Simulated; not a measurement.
**HClO: energies up the ladder**

Aim: energies up the ladder, for HClO, with the cost of each level.

Computed with an electronic-structure code (the levels named in each step, unless a step's input says otherwise).

**1. The structure to begin with**

Bond lengths: O1–Cl2 1.695 Å, O1–H3 0.965 Å. Angles: Cl2–O1–H3 106.5°.

Structure file:

```xyz
3

O    -1.0586    0.4248   -0.0001
Cl    0.5245   -0.1820   -0.0002
H    -1.6455   -0.3416    0.0096
```

**2. A rough first relaxation, PBE-D4/def2-SVP**

The input, input.yaml:

```yaml
crystal:
  periodic: [false, false, false]
  atoms:
    - { symbol: O, position_ang: [-1.05856, 0.42479, -0.00011] }
    - { symbol: Cl, position_ang: [0.52449, -0.18199, -0.00022] }
    - { symbol: H, position_ang: [-1.64551, -0.34162, 0.00964] }
basis:
  gaussian: { orbitals: def2-SVP }
hamiltonian:
  xc: pbe
  dispersion: d4
relax:
  f_tol: 0.03
  max_steps: 200
```

On the command line:

```bash
$ dft run input.yaml --threads 2 --pin off --max-ram 5120MiB --backend cpu --events-out ev --progress --plain --runs-dir out
```

Further steps of the session: Relaxation, PBE0-D4/def2-TZVPP; Frequencies, PBE0-D4/def2-TZVPP; Single point, PBE-D4/def2-TZVPP; Single point, r2SCAN-D4/def2-TZVPP; Single point, B3LYP-D4/def2-TZVPP; Single point, wB97M-V/def2-TZVPP; Single point, B2PLYP/def2-TZVPP; Single point, LDA/def2-TZVPP; Single point, PBE0-D4/def2-SVP; Single point, PBE-D4/def2-SVP; Single point, CCSD(T)/def2-TZVPP; Single point, CCSD(T)/def2-QZVPP; The cation of multiplicity 2 at the same geometry, PBE0-D4/def2-TZVPP; The cation of multiplicity 2 at the same geometry, PBE-D4/def2-TZVPP; The cation of multiplicity 2 at the same geometry, r2SCAN-D4/def2-TZVPP; The cation of multiplicity 2 at the same geometry, B3LYP-D4/def2-TZVPP; The cation of multiplicity 2 at the same geometry, wB97M-V/def2-TZVPP; The cation of multiplicity 2 at the same geometry, B2PLYP/def2-TZVPP; The cation of multiplicity 2 at the same geometry, CCSD(T)/def2-TZVPP; The cation of multiplicity 2 at the same geometry, CCSD(T)/def2-QZVPP.

Q: Predict the outcome of this session. Wanted: O1–Cl2 at PBE0-D4/def2-TZVPP; frequencies at PBE0-D4/def2-TZVPP; vertical ionisation energy, CCSD(T)/CBS.

As calculated:

| quantity | value |
| --- | --- |
| O1–Cl2 at PBE0-D4/def2-TZVPP | 1.677 Å |
| frequencies at PBE0-D4/def2-TZVPP | 786 to 3838 cm⁻¹ |
| vertical ionisation energy, CCSD(T)/CBS | 11.359 eV |

What this shows: No mode is imaginary, so the geometry is a minimum. For the vertical ionisation energy, CCSD(T)/def2-QZVPP comes nearest to CCSD(T)/CBS (-0.11 eV) and PBE-D4/def2-TZVPP is farthest (-0.53 eV). Against the measured ionisation energy of ClHO, 11.12 eV (NIST CCCBDB values in ase.data.cccbdb_ip), the calculated 11.36 eV is off by +0.24 eV. The calculated value is vertical, without zero-point energy; a measured adiabatic one lies lower. A T1 diagnostic of 0.071 (charge +1) lies over the usual mark for one of the runs, a hint of some multireference character there.

**Sources of the measured values.**

Microwave spectroscopy gives the geometry of the bent molecule. The O–H bond length is $0.962 \pm 0.005$ Å in the substitution ($r_s$) structure and $0.964 \pm 0.075$ Å in the effective ($r_0$) structure [1]. The two agree, and the $r_s$ value is the better test because its uncertainty is far smaller. The $r_0$ structure also gives an O–Cl length of $1.695 \pm 0.027$ Å and an H–O–Cl angle of $103 \pm 16^\circ$ [1]. That angle is too loosely fixed to test a calculation. A second compilation lists $102.5^\circ$ [2], well inside the range.

The first ionisation energy is $11.12 \pm 0.01$ eV, a compiled value marked as less certain [3].

Thermochemical compilations give two standard enthalpies of formation of the gas from the elements, $-78.7$ kJ/mol [4] and $-92.05$ kJ/mol [5]. Both are older values. Modern evaluations lie near $-76$ kJ/mol, which favours the first and leaves the second too negative by roughly $16$ kJ/mol.

For dissociation of the O–Cl bond into OH and Cl, a compiled energy of $60$ kcal/mol is listed [6]. This too is an older figure, above the modern value of about $56$ kcal/mol. The excess, roughly $4$ kcal/mol, equals the error in the more negative formation enthalpy, so the agreement of these two older values with each other does not support either.

Sources

[1] a printed reference work, on structures of free molecules from microwave spectroscopy
[2] a printed reference work, on bond lengths and angles of inorganic molecules
[3] a printed reference work, on gas-phase ionization energies and ion thermochemistry of chlorine compounds
[4] a printed reference work, on standard thermodynamic properties of inorganic substances
[5] a printed reference work, on thermochemical data and chemical exergy of inorganic compounds
[6] a printed reference work, on bond dissociation energies of gaseous molecules

NIST CCCBDB values in ase.data.cccbdb_ip reports, for the gas of ClHO: ionisation energy 11.12 eV (adiabatic).

Cost: 21 of the runs behind this (inputs of 3 atoms) needed 0.5 to 66 s of wall time each (median 3.1 s), on 2 threads of Intel Xeon at 2.5 GHz (Skylake/Cascade Lake). Of these: PBE-D4/def2-SVP single point, 0.5 s; LDA/def2-TZVPP single point, 0.75 s; B3LYP-D4/def2-TZVPP single point, 1.4 s; wB97M-V/def2-TZVPP single point, 2.9 s; PBE0-D4/def2-TZVPP relaxation, 15 s; PBE0-D4/def2-TZVPP vibrational analysis, 18 s. The times give a sense of scale, and aren't a controlled comparison. The hosts were shared, so the times are rough. The program was a development build.
